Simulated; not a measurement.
# Y: an energy map of one atom

This session takes Y and sets out to map the energy of atom 1 (Y) over a plane.

Method: DFT PBEsol, scalar-relativistic, plane waves, PAW.

## Step 1: The starting structure

It takes space group P6_3/mmc (No. 194, hexagonal). Conventional cell: a = 3.651 Å, b = 3.651 Å, c = 5.747 Å, α = 90.00°, β = 90.00°, γ = 120.00°. Around Y (site symmetry -6m2) lie 12 Y at 3.56 to 3.65 Å.

Structure file:

```xyz
2
Lattice="3.6515 0.0000 0.0000 -1.8257 3.1623 0.0000 0.0000 0.0000 5.7474" Properties=species:S:1:pos:R:3 pbc="T T T"
Y     0.0000    2.1082    1.4368
Y     1.8257    1.0541    4.3106
```

The cell is taken as given, not relaxed at this level.

## Step 2: Zero of energy

Reference values: F = -7590.1372 eV; pressure -2.25 GPa; largest force 0.000 eV/Å; gap on the mesh none (metal). It was computed beforehand with the settings of the runs below.

## Step 3: Next: an energy map of one atom

Atom 1 (Y) is moved by p along (0.707, 0.707, 0.000) and q along (0.000, 0.000, 1.000) (Å), all else fixed; its images in the other cells move with it. Points alike by symmetry are run once.

## Step 4: Point p = -0.200, q = -0.200

The input, input.yaml:

```yaml
crystal:
  lattice:
    - [3.6514992371, 0.0, 0.0]
    - [-1.8257496185, 3.1622911012, 0.0]
    - [0.0, 0.0, 5.7474]
  atoms:
    - { symbol: "Y", position: [0.2722430798, 0.6219454972, 0.2152016564] }
    - { symbol: "Y", position: [0.6666666667, 0.3333333333, 0.75] }
basis:
  ecutwfc: 420
kpoints:
  mp_grid: { grid: [18, 18, 8] }
hamiltonian:
  xc: pbesol
scf:
  occupations: { method: gaussian, width: 0.15 }
output:
  forces: true
  stress: true
  eigenvalues: true
  write_density: true
  write_potential: true
  elf: true
  volumetric_format: npy
```

The run is started by

```sh
$ dft run input.yaml --threads 1 --pin off --max-ram 2560MiB --backend cpu --events-out ev --progress --plain --runs-dir out
```

The session goes on with these runs: At p = -0.200, q = 0.000; point p = 0.000, q = -0.200; At p = 0.200, q = -0.200; p = 0.200, q = 0.000; point p = -0.200, q = -0.100; p = -0.100, q = -0.200; p = -0.100, q = 0.000; p = 0.000, q = -0.100; p = 0.100, q = -0.200; At p = 0.100, q = 0.000; p = 0.200, q = -0.100; p = -0.100, q = -0.100; p = 0.100, q = -0.100.

Before running it: what results should come out? Wanted: highest point; lowest point away from the origin.

**Answer**, as computed:

| quantity | value |
| --- | --- |
| highest point | 0.087 eV/cell at (p, q) = (-0.200, -0.200) |
| lowest point away from the origin | 0.006 eV/cell at (0.100, 0.000) |

In words: No computed point lies below the origin. Read as harmonic, the points at ±0.100 Å give force constants of 1.18 eV/Å² along p and 3.05 eV/Å² along q: the atom moves more easily along p.

**Sources of the measured values.**

The stable form of yttrium under ordinary conditions is the hcp α phase. Its hexagonal cell is given in a reference work as a = 3.65 Å and c = 5.73 Å [3]. A measurement on yttrium foil by EXAFS at the Y K-edge gives a first-shell Y–Y distance of 3.61 ± 0.01 Å, fitted as one shell of 12 neighbours [7]. In the hcp cell these are six neighbours at the distance a and six slightly closer ones, so the fitted distance is an average over the two sets and agrees with the cell.

The energy needed to separate the crystal into atoms comes from reference works. One gives 100.49 kcal/mol at 0 K and 100.7 kcal/mol at 298.15 K [2]; the difference of about 0.2 kcal/mol reflects the larger heat content of the gas. The formation enthalpy of the atomic gas is also given as 421.3 kJ/mol [1], which matches the room-temperature value. Cohesive energies are listed as 4.37 eV/atom at 0 K, relative to neutral ground-state atoms [5], and as 100.8 kcal/mol [6]; these are the same value in different units. A static calculation leaves out the zero-point motion of the crystal, and its cohesive energy should therefore be compared with the 0 K value raised by roughly 0.02 eV/atom.

The standard entropy at 298 K is 44.4 J/(mol K) [4]. The transition from the α phase to the bcc β phase, which takes place on heating shortly below the melting point, has a compiled enthalpy of 4.99 kJ/mol [4], also given as 5.0 kJ/mol [11].

The compiled densities are 4.47 g/cm³ [10], 4.457 g/cm³ [8] and 4.478 g/cm³ [9]. The first is the usual value and agrees with the cell above; the other two are slightly off, one low and one high.

Sources

[1] a printed reference work, on standard thermodynamic data of minerals and elements
[2] a printed reference work, on thermochemical properties of yttrium and zinc compounds
[3] a printed reference work, on periodic table of element crystal structure data
[4] a printed reference work, on thermodynamic properties of rare-earth metals
[5] a printed reference work, on covalent crystals and cohesive energies of elements
[6] a printed reference work, on crystal bonding, cohesive energies and elasticity of elements
[7] "Local Environment of Sc and Y Dopant Ions in Aluminum Nitride Thin Films" (2024, doi:10.1021/acsaelm.3c01390)
[8] a printed reference work, on nodularising agents and rare earths for cast iron
[9] a printed reference work, on physical and magnetic constants of rare-earth metals
[10] a printed reference work, on physical constants of elements and simple compounds
[11] a printed reference work, on enthalpies of polymorphic transitions in elements and compounds

Time and hardware: 15 of the runs behind this (PBEsol single point; inputs of 2 atoms) took 8.3 to 59 s of wall time each (median 41 s), on one thread of Arm Neoverse V2. The hosts were shared with other jobs. The program was a development build.
